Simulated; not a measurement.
# SiC: response to strain, part 2 of 2

SiC is deformed so: equal xx and yy strain of -3 %. What stress and forces result, by LAPW, PAW and all-electron datasets made for the crystal?

DFT PBEsol; a database cell (COD). «Crystal datasets» are all-electron PAW datasets made for this crystal. The steps go on from the part before.

## (5) All-electron PAW on datasets made for the crystal

input.yaml reads:

```yaml
crystal:
  lattice:
    - [2.9837182602, 0.0, 0.0]
    - [-1.4918591301, 2.5839758111, 0.0]
    - [0.0, 0.0, 5.048]
  atoms:
    - { symbol: Si, position: [0.3333333333, 0.6666666667, 0.0] }
    - { symbol: Si, position: [0.6666666667, 0.3333333333, 0.5] }
    - { symbol: C, position: [0.3333333333, 0.6666666667, 0.385] }
    - { symbol: C, position: [0.6666666667, 0.3333333333, 0.885] }
kpoints:
  mp_grid: { grid: [15, 15, 8] }
scf:
  occupations: { method: fermi_dirac, width: 0.08 }
hamiltonian:
  xc: pbesol
  pseudopotentials: { kind: all_electron, datasets: crystal }
output:
  forces: true
  stress: true
  eigenvalues: true
  efg: { contact_densities: true }
```

Launch:

```
> dft run input.yaml --threads 1 --pin off --max-ram 6144MiB --backend cpu --events-out ev --progress --plain --runs-dir out
```

The program printed:

```text
hamiltonian.pseudopotentials.datasets: crystal makes datasets for this crystal and solves the spheres of its atoms anew in each pass: cutoff 380.0 eV, the density's 1520.0 eV; for an error of 0.50 meV an atom under PBE, 2.0 meV for the cell; an energy difference from a run of another recipe may be off by several times the error for the cell, under r2SCAN by more, where some 0.1 meV an atom stays at smaller errors; C in spheres of 0.921 Å, 4 of its electrons in bands; Si in spheres of 0.894 Å, 4 of its electrons in bands, 8 on its site; only band paths and densities of states list, in semicore columns, the levels of the semicore shells that are solved separately: 2s of Si, 2p of Si
band count auto-derived: 13 (N_el = 16.0; filled up to band 8; 12 by the electrons, moments and atoms)
Engine: dft
Pseudopotentials: kind: all_electron
Pseudopotential: Si, paw, valence charge 12, recommended cutoff 380 eV (normal), Koelling and Harmon's equation, gaussian nucleus
Pseudopotential: C, paw, valence charge 4, recommended cutoff 380 eV (normal), Koelling and Harmon's equation, gaussian nucleus
Functional definition: PBEsol
  exchange = pbesol_x
  correlation = pbesol_c
Crystal: 4 atoms, lattice volume = 38.919 Å³
Basis set: ecut = 380 eV, 665 PW (Γ), exchange–correlation on 40×40×72 points (8 copies of the dense FFT grid, shifted against one another)
Bands: 13, of which v1, the nominal top of the filled ones, is band 8 counted from 1 (7 counted from 0)
Symmetry: 12 space group operations
Space group: P63mc (ITA 186), of the structure as read, at distance tolerance 3.4e-5 Å
k-points: 135 of 1800 (time reversal used)
Non-local potential: Si, projectors of the file, l = 0: 1, l = 1: 1
Non-local potential: C, projectors of the file, l = 0: 1, l = 1: 1
PAW form: soft (Blöchl's): semilocal exchange-correlation on the pseudo side does not see the compensation charge
PAW one-centre angular grid: Si, 110 points (default); XC on its mesh's 1857 points in the sphere
PAW one-centre angular grid: C, 110 points (default); XC on its mesh's 1943 points in the sphere
Initial density: superposition of atomic densities (neutral atoms: chi_scale 0, normalization atom)
Initial wavefunctions: pseudopotential atomic-orbital guess
Functional: x = pbesol(κ = 0.804, μ = 0.12345679012345678), c = pbesol(β = 0.046)
iter 1 solved again at ethr=7.59e-2 eV; its pass at ethr=1.00e-1 eV (dr2=1.21e1 eV) is discarded
SCF iter   1: F=—  HF=-17825.426827 eV  |F-HF|=—  |Δ(HF+E_count)|=         —  Δρ=1.66e-1  dr2=1.22e1  ethr=7.59e-2  ⟨swp⟩=2.0  Hψ=11084  notcnv=0
preconditioner: auto → none  [insulator: Δε(μ)=4.450 eV  Ē_g=13.866 eV  σ=0.080 eV  W_gap=1.00  n_scr=2 (ndim 8)  ℏωp=23.8 eV  f_vac=0.000  D(μ)=0.00/eV (n_scr^D=0)  ε∞_Penn≈3.9]
iter 2 solved again at ethr=3.02e-3 eV; its pass at ethr=7.59e-2 eV (dr2=4.84e-1 eV) is discarded
SCF iter   2: F=—  HF=-17822.037137 eV  |F-HF|=—  |Δ(HF+E_count)|=    3.39e0  Δρ=4.70e-2  dr2=5.01e-1  ethr=3.02e-3  ⟨swp⟩=3.5  Hψ=8835  notcnv=0  defer=77
SCF iter   3: F=—  HF=-17821.946340 eV  |F-HF|=—  |Δ(HF+E_count)|=   9.08e-2  Δρ=1.67e-2  dr2=5.84e-2  ethr=3.02e-3  ⟨swp⟩=3.2  Hψ=3903  notcnv=0  defer=15
SCF iter   4: F=—  HF=-17821.966555 eV  |F-HF|=—  |Δ(HF+E_count)|=   2.02e-2  Δρ=6.94e-3  dr2=1.25e-2  ethr=3.65e-4  ⟨swp⟩=2.3  Hψ=4509  notcnv=0  defer=33
SCF iter   5: F=—  HF=-17821.969582 eV  |F-HF|=—  |Δ(HF+E_count)|=   3.03e-3  Δρ=1.59e-3  dr2=7.77e-4  ethr=7.81e-5  ⟨swp⟩=2.7  Hψ=3037  notcnv=0  defer=17
SCF iter   6: F=—  HF=-17821.971208 eV  |F-HF|=—  |Δ(HF+E_count)|=   1.63e-3  Δρ=3.05e-4  dr2=1.38e-5  ethr=4.85e-6  ⟨swp⟩=3.1  Hψ=5088  notcnv=0  defer=12
SCF iter   7: F=—  HF=-17821.971220 eV  |F-HF|=—  |Δ(HF+E_count)|=   1.19e-5  Δρ=5.41e-5  dr2=4.87e-7  ethr=8.62e-8  ⟨swp⟩=2.1  Hψ=2920  notcnv=0  defer=1
SCF iter   8: F=-17821.971221 eV  HF=-17821.971221 eV  |F-HF|=5.64e-9  |Δ(HF+E_count)|=   4.08e-7  Δρ=5.03e-6  dr2=1.02e-8  ethr=3.04e-9  ⟨swp⟩=3.0  Hψ=3659  notcnv=0
SCF 1 converged in 8 iterations: F = -17821.971218 eV  dr2 = 1.02e-8
  Residual-converged pass: ⟨swp⟩=3.3  Hψ=3985  notcnv=0  max |occ|·‖R‖ = 6.7e-6 eV (tolerance 6.7e-6 eV)  dr2=1.15e-8  dr2_onsite=4.52e-9  max |Δocc| = 2.4e-12
SCF converged after 8 iterations
Free energy (F): -17821.971218 eV
Harris-Foulkes:  -17821.971218 eV  (|F-HF|=5.64e-9)
Internal energy: -17821.971217 eV  (E = F + TS)
E sigma→0 (E₀):  -17821.971218 eV
Entropy (-TS):   -0.000000 eV (-0.000 meV/atom)
Past the cutoff: the bands carry plane waves up to 1.75 times it, of which those up to 1.5 times it add -0.000214 eV an atom, each by itself; the spheres take 0.000118 eV an atom off the energy for waves past 1.75 times it
By the cutoff:   a pressure is off by up to 0.007 GPa (1.2 times the spheres' own share and the shells' term, over an atom's volume, and 0.004 GPa: a bound that held against runs at twice the plane waves)
Past the cutoffs: a stress includes 0.0052 GPa for waves and charges beyond them, in addition to the slope of what the spheres take
In the spheres:  the bands' charges fall short by 1.6e-7 e at most (sound up to 1e-3), those of shells solved beside the bands by 1.0e-7 e (sound up to 5e-4)
Fermi energy:    12.839468 eV
--- Per-component energies (eV) ---
  The terms above E_closure are by the made datasets' own strengths, without shells solved beside the bands.
--- Forces (eV/Å), atoms counted from 1 ---
  atom   1  Si    -0.00000000     0.00000000     1.14776038
  atom   2  Si     0.00000000    -0.00000000     1.14776038
  atom   3  C      0.00000000     0.00000000    -1.14777288
  atom   4  C     -0.00000000    -0.00000000    -1.14777288
  max |Σ_I F_I| component: 2.50e-5 eV/Å
--- Stress (GPa, compression-positive) ---
       25.096254      -0.000000      -0.000000
       -0.000000      25.096254      -0.000000
       -0.000000       0.000000      -0.369747
  P = ⅓ Tr σ = 16.6076 GPa (166.076 kbar)
  It holds what live shells' own plane waves past their cutoff add
--- PAW observables at the nuclei: V_zz in 10²¹ V/m², potentials from the cell's mean, atoms counted from 1 ---
  atom   1  Si V_zz =    +2.659366   η = 0.0000   by run symmetry: allowed
            electrostatic potential = -1361.757041 V   contact ρ = 12766.493373 e/Å³
  atom   2  Si V_zz =    +2.659366   η = 0.0000   by run symmetry: allowed
            electrostatic potential = -1361.757041 V   contact ρ = 12766.493373 e/Å³
  atom   3  C  V_zz =    +0.731534   η = 0.0000   by run symmetry: allowed
            electrostatic potential = -418.835098 V   contact ρ = 859.910323 e/Å³
  atom   4  C  V_zz =    +0.731534   η = 0.0000   by run symmetry: allowed
            electrostatic potential = -418.835098 V   contact ρ = 859.910323 e/Å³
--- Band table (eV; the first three rows and the last of 135) ---
  k-point 0: bands = ["-4.3749", "-0.8685", "2.7017", "10.4611", "10.4611", "11.6261", "11.6261", "11.7045", "17.4725", "17.7406", "18.9293"]
  k-point 1: bands = ["-4.2986", "-1.1833", "3.1461", "10.5001", "10.5001", "11.2032", "11.5756", "11.5756", "17.5354", "18.1255", "18.9480"]
  k-point 2: bands = ["-4.0713", "-1.8475", "4.1953", "10.0094", "10.6130", "10.6130", "11.4347", "11.4347", "17.7213", "18.8514", "19.0298"]
  k-point 134: bands = ["0.8467", "0.8467", "3.7825", "3.7825", "5.5946", "5.5946", "9.9470", "9.9470", "16.6242", "16.6242", "17.5697"]
```

Wall time 28 s (1 thread of Arm Neoverse V2, shared host); peak memory 0.75 GiB.

Result: pressure 16.61 GPa; gap on the k mesh 2.15 eV; largest force 1.148 eV/Å; Vzz Si1 2.66 (η = 0.00), C3 0.73 (η = 0.00) (10²¹ V/m²).

## (6) Stress and forces compared

Stress (GPa, compression positive):

```
          method     xx     yy     zz    yz    xz    xy
            LAPW  25.10  25.10  -0.37  0.00  0.00  0.00
             PAW  25.24  25.24  -0.34  0.00  0.00  0.00
crystal datasets  25.10  25.10  -0.37  0.00  0.00  0.00
```

Forces (eV/Å):

```
atom  LAPW x  LAPW y  LAPW z  PAW x  PAW y   PAW z  crystal datasets x  crystal datasets y  crystal datasets z
 Si1   0.000   0.000   1.148  0.000  0.000   1.152               0.000               0.000               1.148
 Si2   0.000   0.000   1.148  0.000  0.000   1.152               0.000               0.000               1.148
  C3   0.000   0.000  -1.148  0.000  0.000  -1.152               0.000               0.000              -1.148
  C4   0.000   0.000  -1.148  0.000  0.000  -1.152               0.000               0.000              -1.148
```

| method | pressure (GPa) | gap on the k mesh (eV) | largest force (eV/Å) | Vzz Si1 (10²¹ V/m²) | Vzz C3 (10²¹ V/m²) | SCF cycles, all passes |
| --- | --- | --- | --- | --- | --- | --- |
| LAPW | 16.61 | 2.15 | 1.148 | – | – | 7 |
| PAW | 16.72 | 2.15 | 1.152 | 2.73 | 0.73 | 6 |
| crystal datasets | 16.61 | 2.15 | 1.148 | 2.66 | 0.73 | 8 |

## (7) What came out

What follows sums up all 2 parts.

| quantity | value |
| --- | --- |
| pressure | LAPW 16.61, PAW 16.72, crystal datasets 16.61 GPa |
| largest shear or deviatoric stress (LAPW) | 16.98 GPa |

**Reading.** The largest part of the stress beyond the pressure is 16.98 GPa in size, in the zz component; the atoms are carried along and not relaxed. No run of the undeformed cell stands beside it, so the pressure holds what the given cell had before the change. PAW: stress within 0.14 GPa of LAPW, forces within 4 meV/Å. Crystal datasets: stress within 0.01 GPa of LAPW, forces within 1 meV/Å.
